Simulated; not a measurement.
# Sn: rigid cleavage

This session takes Sn and sets out to open the crystal across a (0 0 1) plane.

Method: DFT PBE, scalar-relativistic, plane waves, PAW.

2 further runs of the same task are left out: 2 set aside as unsound or not needed.

**Experimental background.**

Gray tin (α-Sn): measured properties of the diamond-structure phase

In gray tin each atom is bound covalently to four tetrahedral neighbours in the diamond structure (Fd-3m), and reference works give a cubic lattice constant of 6.4892 Å at room temperature [4] and a density of 5.75 g/cm³ [7]. This open structure is the stable one only below the transition to metallic white tin at 286.2 K, so gray tin at room temperature is metastable.

The two phases lie close in energy. Forming gray tin from white tin at the transition has a compiled enthalpy of −2.25 kJ/mol [2]. That figure includes the thermal and zero-point energies of both phases, whose difference is not negligible beside so small a quantity, and it should not be equated with a static energy difference.

The lattice vibrations were measured on a bulk crystal at 90 K by inelastic neutron scattering, and the frequencies are quoted here from a compilation. The optical mode at Γ lies at 6.00 ± 0.06 THz [1]. At X the modes are TA 1.25 ± 0.06, LA/LO 4.67 ± 0.06 and TO 5.51 ± 0.08 THz; at L they are TA 1.00 ± 0.04, LA 4.15 ± 0.04, LO 4.89 ± 0.08 and TO 5.74 ± 0.12 THz [1]. The compiled molar heat capacity at constant pressure is 19.09 J/(mol K) at 100 K [1] and 25.656 J/(mol K) at the transition [2]. A compiled standard entropy of 44.8 J/(mol K) [8] is slightly above the usual value, near 44.

The bonding leaves no gap between filled and empty states: the compiled band gap at 300 K is 0.0 eV [6], as expected of a zero-gap semimetal. The light electron at Γ8 has a density-of-states mass of 0.0236 ± 0.0002 m₀ at 1.3 K [10]. Interband magnetoreflection gives hole masses of 0.195 m₀ at Γ8 and 0.058 m₀ at Γ7 [10]. Infrared reflectance at room temperature gives a high-frequency dielectric constant of 24 [9].

At higher energies, reflectance shows a valence-band splitting of 0.47 eV in the E1 peak [14]. The same compilation places the X4 to X1 transition at 3.5 eV at room temperature [14], but this is an old assignment of the E2 peak, and the number is safer as a peak position than as a level separation at X.

One value comes from a strained film. For 20 nm of α-Sn grown by molecular-beam epitaxy on InSb(100), under about 0.22 % in-plane compression, conversion electron Mössbauer spectroscopy at room temperature gives a ¹¹⁹Sn isomer shift of 2.13 ± 0.01 mm/s relative to SnO₂ [5]. The α-Sn peak dominates the spectra, with a small SnO₂ peak beside it [5].

Some values filed under gray tin belong to white tin and are no test of the diamond structure. Among them are the superconducting critical temperature of 3.722 ± 0.001 K [13], the resistivity of 11.4 × 10⁻⁶ Ω cm at 20 °C [11] and the sublimation enthalpy of 301.2 ± 1.7 kJ/mol at 298.15 K [3]. A linear expansion coefficient of 21.2 × 10⁻⁶ /K at room temperature [12] probably belongs there too, since gray tin expands far less.

Sources

[1] a printed reference work, on heat capacities and phonon frequencies of group IV semiconductors
[2] a printed reference work, on thermodynamic properties of polymorphic elements and minerals
[3] a printed reference work, on standard thermochemical values of elements and compounds
[4] a printed reference work, on crystal structure and properties of common semiconductors
[5] "Structural and electronic properties of the pure and stable elemental 3D topological Dirac semimetal $\alpha$-Sn" (2019, arXiv:1912.01470)
[6] a printed reference work, on band gaps and properties of common semiconductors
[7] a printed reference work, on properties of elemental and III-V semiconductors
[8] a printed reference work, on standard thermodynamic properties of inorganic and organic substances
[9] a printed reference work, on dielectric, optical and structural data of semiconductors
[10] a printed reference work, on effective masses and transport in group IV semiconductors
[11] a printed reference work, on electrical resistivities of metals, alloys and insulators
[12] a printed reference work, on dielectric and thermal expansion data for electronic materials
[13] a printed reference work, on critical temperatures and properties of superconducting elements
[14] a printed reference work, on interband reflectance and modulation spectroscopy of semiconductors

This is context; the session makes no direct comparison.

## (1) The system as given

The structure is cubic, space group Fd-3m (No. 227). The conventional cell has a = 6.656 Å, b = 6.656 Å, c = 6.656 Å, α = 90.00°, β = 90.00°, γ = 90.00°. Sn (site symmetry -43m) has 4 Sn at 2.88 Å as nearest neighbours.

Coordinates:

```cif
data_structure
_symmetry_space_group_name_H-M 'P 1'
_symmetry_Int_Tables_number 1
_cell_length_a 4.7067
_cell_length_b 4.7067
_cell_length_c 13.3126
_cell_angle_alpha 90.000
_cell_angle_beta 90.000
_cell_angle_gamma 90.000
_cell_volume 294.92
loop_
_atom_site_label
_atom_site_type_symbol
_atom_site_fract_x
_atom_site_fract_y
_atom_site_fract_z
_atom_site_occupancy
Sn1 Sn 0.00000 0.00000 0.25000 1
Sn2 Sn 0.50000 0.50000 0.50000 1
Sn3 Sn 0.00000 0.00000 0.75000 1
Sn4 Sn 0.50000 0.50000 0.00000 1
Sn5 Sn 0.50000 0.00000 0.37500 1
Sn6 Sn 0.00000 0.50000 0.62500 1
Sn7 Sn 0.50000 0.00000 0.87500 1
Sn8 Sn 0.00000 0.50000 0.12500 1
```

It is built from the cell relaxed beforehand with the same method (36.86 Å³/atom).

## (2) The reference: the undisturbed cell on the scan's mesh

File input.yaml:

```yaml
crystal:
  lattice:
    - [-3.3281477805, -3.3281477805, 0.0]
    - [3.3281477805, -3.3281477805, 0.0]
    - [0.0, 0.0, 13.3125911221]
  atoms:
    - { symbol: Sn, position: [0.0, 0.0, 0.25] }
    - { symbol: Sn, position: [0.5, 0.5, 0.5] }
    - { symbol: Sn, position: [0.0, 0.0, 0.75] }
    - { symbol: Sn, position: [0.5, 0.5, 0.0] }
    - { symbol: Sn, position: [0.5, 0.0, 0.375] }
    - { symbol: Sn, position: [0.0, 0.5, 0.625] }
    - { symbol: Sn, position: [0.5, 0.0, 0.875] }
    - { symbol: Sn, position: [0.0, 0.5, 0.125] }
basis:
  ecutwfc: 420
kpoints:
  mp_grid: { grid: [13, 13, 5] }
hamiltonian:
  xc: pbe
scf:
  occupations: { method: gaussian, width: 0.15 }
output:
  forces: true
  stress: true
  eigenvalues: true
  write_density: true
  write_potential: true
  elf: true
  volumetric_format: npy
```

The run is started by

```sh
dft run input.yaml --threads 2 --pin off --max-ram 5120MiB --backend cpu --events-out ev --progress --plain --runs-dir out
```

Standard output:

```text
Warning: RAYON_NUM_THREADS=2 ignored (pool sized by the plan → 2); use --threads N
Engine: dft, x86_64-unknown-linux-gnu
Pseudopotentials: kind: paw
Pseudopotential: Sn, paw, valence charge 14, recommended cutoff 420 eV (normal), Sn.paw
Functional definition: PBE
  parameter kappa = 0.804
  parameter beta = 0.06672455060314922
  exchange = pbe_x(kappa = kappa, mu = beta*pi^2/3)
  correlation = pbe_c(beta = beta)
Crystal: 8 atoms, lattice volume = 294.916 Å³
Basis set: ecut = 420 eV, 5741 PW (Γ), exchange–correlation on 64×64×180 points (8 copies of the dense FFT grid, shifted against one another)
Bands: 68, of which v1, the nominal top of the filled ones, is band 56 counted from 1 (55 counted from 0)
Symmetry: 64 space group operations
Space group: Fd-3m (ITA 227), of the structure as read, at distance tolerance 6.7e-5 Å
k-points: 84 of 845
Non-local potential: Sn, projectors of the file, l = 0: 2, l = 1: 2, l = 2: 2, l = 3: 2
PAW form: soft (Blöchl's): semilocal exchange-correlation on the pseudo side does not see the compensation charge
PAW one-centre angular grid: Sn, 590 points (default); XC on 64 Gauss nodes
Initial density: superposition of atomic densities (neutral atoms: chi_scale 0, normalization atom), corrected by the library's trained network
Initial wavefunctions: pseudopotential atomic-orbital guess
Functional: x = pbe(κ = 0.804, μ = 0.2195149727645171), c = pbe(β = 0.06672455060314922)
SCF iter   1: F=—  HF=-48193.706064 eV  |F-HF|=—  |Δ(HF+E_count)|=         —  Δρ=7.79e-4  dr2=4.08e-3  ethr=1.77e-3  ⟨swp⟩=6.8  Hψ=24044  notcnv=0
preconditioner: auto → LDOS  [metal: Δε(μ)=0.041 eV  Ē_g=19.231 eV  σ=0.150 eV  W_gap=0.15  n_scr=64 (ndim 8)  ℏωp=22.9 eV  f_vac=0.117  D(μ)=0.69/eV (n_scr^D=2)  β→1.0]
SCF iter   2: F=—  HF=-48193.704602 eV  |F-HF|=—  |Δ(HF+E_count)|=   1.46e-3  Δρ=1.85e-4  dr2=1.15e-4  ethr=3.64e-6  ⟨swp⟩=2.0  Hψ=11368  notcnv=0  defer=1
SCF iter   3: F=—  HF=-48193.704707 eV  |F-HF|=—  |Δ(HF+E_count)|=   1.05e-4  Δρ=1.03e-4  dr2=3.00e-5  ethr=1.02e-7  ⟨swp⟩=2.0  Hψ=10038  notcnv=0  defer=1
SCF iter   4: F=—  HF=-48193.704694 eV  |F-HF|=—  |Δ(HF+E_count)|=   1.32e-5  Δρ=1.81e-5  dr2=1.06e-6  ethr=2.68e-8  ⟨swp⟩=2.0  Hψ=10026  notcnv=0  defer=1
iter 5 did not close the SCF: its close was put off for the readings that it lacked (scf_convergence_deferred on its scf_iter line)
SCF iter   5: F=-48193.704694 eV  HF=-48193.704694 eV  |F-HF|=2.65e-8  |Δ(HF+E_count)|=   3.77e-7  Δρ=6.63e-6  dr2=7.98e-8  ethr=9.45e-10  ⟨swp⟩=2.0  Hψ=6663  notcnv=0  defer=1
SCF iter   6: F=-48193.704694 eV  HF=-48193.704694 eV  |F-HF|=2.68e-9  |Δ(HF+E_count)|=   4.50e-9  Δρ=1.40e-6  dr2=3.08e-9  ethr=7.13e-11  ⟨swp⟩=11.8  Hψ=39769  notcnv=0
SCF 1 converged in 6 iterations: F = -48193.704694 eV  dr2 = 3.08e-9
SCF converged after 6 iterations
Free energy (F): -48193.704694 eV
Harris-Foulkes:  -48193.704694 eV  (|F-HF|=2.68e-9)
Internal energy: -48193.696873 eV  (E = F + TS)
E sigma→0 (E₀):  -48193.700784 eV
Entropy (-TS):   -0.007821 eV (-0.978 meV/atom)
Fermi energy:    6.899226 eV
--- Per-component energies (eV) ---
  E_band       = -1081.315551
  E_kinetic    = 1491.946756
  E_local      = -9579.305088  (includes V_loc(G=0)·N_el)
  E_nonlocal   = -256.687728
  E_hartree    = 5441.404346
  E_xc         = -3053.911868
  E_vxc        = -760.583540  (∫ρ·V_xc dr)
  E_paw        = -33100.935707  (= ΣΔE_a)
  E_vpaw       = -2859.489187  (= ΣTr[D̂ρ^β])
  E_aug_tail   = -0.000003  (compensation charges beyond the density's cutoff)
  E_ewald      = -9136.207581
  E_smearing   = -0.007821  (= −TS)
  E_closure    = 0.000000  (closes the sum)
  Σ components = -48193.704694   (vs F -48193.704694, Δ=0.00e0)
--- Forces (eV/Å), atoms counted from 1 ---
  atom   1  Sn    -0.00000000    -0.00000000    -0.00000000
  atom   2  Sn     0.00000000     0.00000000     0.00000000
  atom   3  Sn     0.00000000    -0.00000000     0.00000000
  atom   4  Sn    -0.00000000     0.00000000    -0.00000000
  atom   5  Sn     0.00000000    -0.00000000     0.00000000
  atom   6  Sn     0.00000000     0.00000000    -0.00000000
  atom   7  Sn     0.00000000    -0.00000000     0.00000000
  atom   8  Sn    -0.00000000     0.00000000    -0.00000000
  max |Σ_I F_I| component: 2.17e-19 eV/Å
--- Stress (GPa, compression-positive) ---
       -0.022185      -0.000000       0.000000
        0.000000      -0.022185       0.000000
        0.000000      -0.000000      -0.024055
  P = ⅓ Tr σ = -0.0228 GPa (-0.228 kbar)
--- Band table (eV; the first three rows and the last of 84) ---
  k-point 0: bands = ["-14.6946", "-14.6946", "-14.6750", "-14.6750", "-14.6750", "-14.6750", "-14.6529", "-14.6529", "-14.6522", "-14.6522", "-14.6522", "-14.6026", "-14.6026", "-14.5813", "-14.5813", "-14.5647", "-14.5647", "-14.5261", "-14.5261", "-14.4741", "-14.4741", "-14.4554", "-14.4554", "-14.4066", "-14.4066", "-14.3851", "-14.3851", "-14.3500", "-14.3500", "-14.3500", "-14.3486", "-14.3486", "-14.3301", "-14.3301", "-14.3182", "-14.3182", "-14.3182", "-14.3182", "-14.2896", "-14.2896", "-3.2178", "-2.4772", "-2.4772", "-0.3679", "-0.3679", "2.7209", "2.7209", "4.6756", "4.6756", "5.4676", "5.4676", "5.4676", "5.4676", "5.7486", "6.9855", "6.9855", "6.9855", "7.8008", "7.8008", "7.9497", "7.9497", "8.9039", "8.9039", "9.0467", "9.0467", "9.0467", "11.4837", "11.4837"]
  k-point 1: bands = ["-14.6937", "-14.6937", "-14.6813", "-14.6813", "-14.6684", "-14.6684", "-14.6572", "-14.6537", "-14.6534", "-14.6534", "-14.6452", "-14.6018", "-14.6010", "-14.5980", "-14.5778", "-14.5585", "-14.5493", "-14.5485", "-14.5024", "-14.4940", "-14.4816", "-14.4543", "-14.4299", "-14.4294", "-14.4000", "-14.3856", "-14.3724", "-14.3651", "-14.3502", "-14.3484", "-14.3484", "-14.3388", "-14.3372", "-14.3277", "-14.3277", "-14.3256", "-14.3091", "-14.3091", "-14.2909", "-14.2909", "-3.1879", "-2.7419", "-2.1568", "-0.8850", "0.1892", "2.0526", "3.4037", "4.7083", "4.7083", "5.1894", "5.1894", "5.4077", "5.7947", "5.7947", "6.8472", "6.8472", "7.3145", "7.6909", "7.7842", "7.9782", "8.1724", "8.7506", "8.8133", "8.9501", "9.2231", "9.2231", "10.8329", "10.8329"]
  k-point 2: bands = ["-14.6911", "-14.6911", "-14.6868", "-14.6868", "-14.6621", "-14.6621", "-14.6582", "-14.6569", "-14.6569", "-14.6566", "-14.6340", "-14.6195", "-14.5963", "-14.5885", "-14.5857", "-14.5687", "-14.5339", "-14.5321", "-14.5135", "-14.5080", "-14.4780", "-14.4534", "-14.4350", "-14.4168", "-14.4060", "-14.3842", "-14.3669", "-14.3622", "-14.3547", "-14.3512", "-14.3436", "-14.3436", "-14.3364", "-14.3364", "-14.3291", "-14.3252", "-14.3011", "-14.3011", "-14.2949", "-14.2949", "-3.0982", "-2.9492", "-1.7829", "-1.3579", "0.7817", "1.4045", "4.0939", "4.7773", "4.8061", "4.8061", "4.9674", "4.9674", "6.1573", "6.1573", "6.5288", "6.5288", "7.6517", "7.6835", "7.8949", "8.2143", "8.4378", "8.4418", "8.4878", "8.7165", "9.6550", "9.6550", "10.2132", "10.2132"]
  k-point 83: bands = ["-14.7076", "-14.7042", "-14.7035", "-14.7029", "-14.7004", "-14.6996", "-14.6992", "-14.6968", "-14.5829", "-14.5757", "-14.5690", "-14.5658", "-14.5563", "-14.5510", "-14.5401", "-14.5382", "-14.4915", "-14.4902", "-14.4809", "-14.4778", "-14.4722", "-14.4720", "-14.4613", "-14.4597", "-14.4461", "-14.4444", "-14.4355", "-14.4301", "-14.4204", "-14.4174", "-14.4117", "-14.4043", "-14.2874", "-14.2854", "-14.2850", "-14.2840", "-14.2817", "-14.2809", "-14.2804", "-14.2770", "-0.7313", "-0.6889", "-0.4924", "-0.4520", "-0.2501", "-0.1832", "0.0250", "0.0449", "4.1106", "4.2547", "4.2722", "4.4303", "4.4488", "4.5406", "4.5533", "4.6685", "8.0810", "8.2825", "8.4417", "8.5552", "8.7128", "8.8827", "8.9860", "9.3556", "11.8790", "12.3117", "12.3476", "12.7584"]
```

Run time: 92 s. Hardware: 2 threads of Intel Xeon at 2.50GHz (Skylake/Cascade Lake), shared host; peak memory 1.3 GiB.

Density in a lattice plane of the grid's cell (edges 4.71 and 13.31 Å, at 0.000 of the third edge), which holds Sn.

Values in e/Å³, 12 rows by 6 columns:
```
 0.03  0.07  0.59  4.41  0.59  0.07
 0.36  0.28  0.65  4.27  0.65  0.28
16.06  1.30  0.15  0.09  0.15  1.30
 0.36  0.16  0.03  0.01  0.03  0.16
 0.03  0.02  0.01  0.01  0.01  0.02
 0.01  0.02  0.05  0.09  0.05  0.02
 0.03  0.07  0.58  4.19  0.58  0.07
 0.36  0.28  0.66  4.38  0.66  0.28
16.06  1.30  0.15  0.09  0.15  1.30
 0.36  0.16  0.03  0.01  0.03  0.16
 0.03  0.02  0.01  0.01  0.01  0.02
 0.01  0.02  0.05  0.09  0.05  0.02
```
Columns run along the first of these edges and rows up along the second, over one cell in 6 and 12 even steps from the bottom left corner. Atoms in the plane (fractional): Sn at (0.00, 0.25), Sn at (0.00, 0.75), Sn at (0.50, 0.37), Sn at (0.50, 0.87).

ELF in the same plane.

Ten even steps from ' ' (0.00) to '@' (0.62):
```
  ..++++++++++..
::==++--  --++==
**%%##--  --##%%
--==@@**++**@@==
  ::++##++##++::
--++++::  ::++++
****--      --**
::..          ..
                
    ..==++==..  
  ..++++++++++..
::==++--  --++==
**%%##--  --##%%
--==@@**++**@@==
  ::++##++##++::
--++++::  ::++++
****--      --**
::..          ..
                
    ..==++==..  
```
Columns run along the first of these edges and rows up along the second, over one cell in 8 and 20 even steps from the bottom left corner. Atoms in the plane (fractional): Sn at (0.00, 0.25), Sn at (0.00, 0.75), Sn at (0.50, 0.37), Sn at (0.50, 0.87).

Both are smooth fields of the valence electrons: close to the nuclei they are not physical.

Outside the cores ELF peaks at 0.66 on the Sn–Sn line, 1.4 Å from Sn.

The cell is repeated 4 times, 8 atoms in all. Reference values: F = -48193.7047 eV; pressure -0.02 GPa; largest force 0.000 eV/Å; gap on the mesh none (metal).

## (3) Setting up rigid cleavage

The cut lies on the cell's a–b face, a (0 0 1) plane of area 22.15 Å², between layers 1.66 Å apart (Sn below, Sn above); the cell is 13.3 Å thick. Vector c is lengthened by d along the normal with the atoms' Cartesian places fixed: one unrelaxed cut per cell.

[end of part 1 of 2]
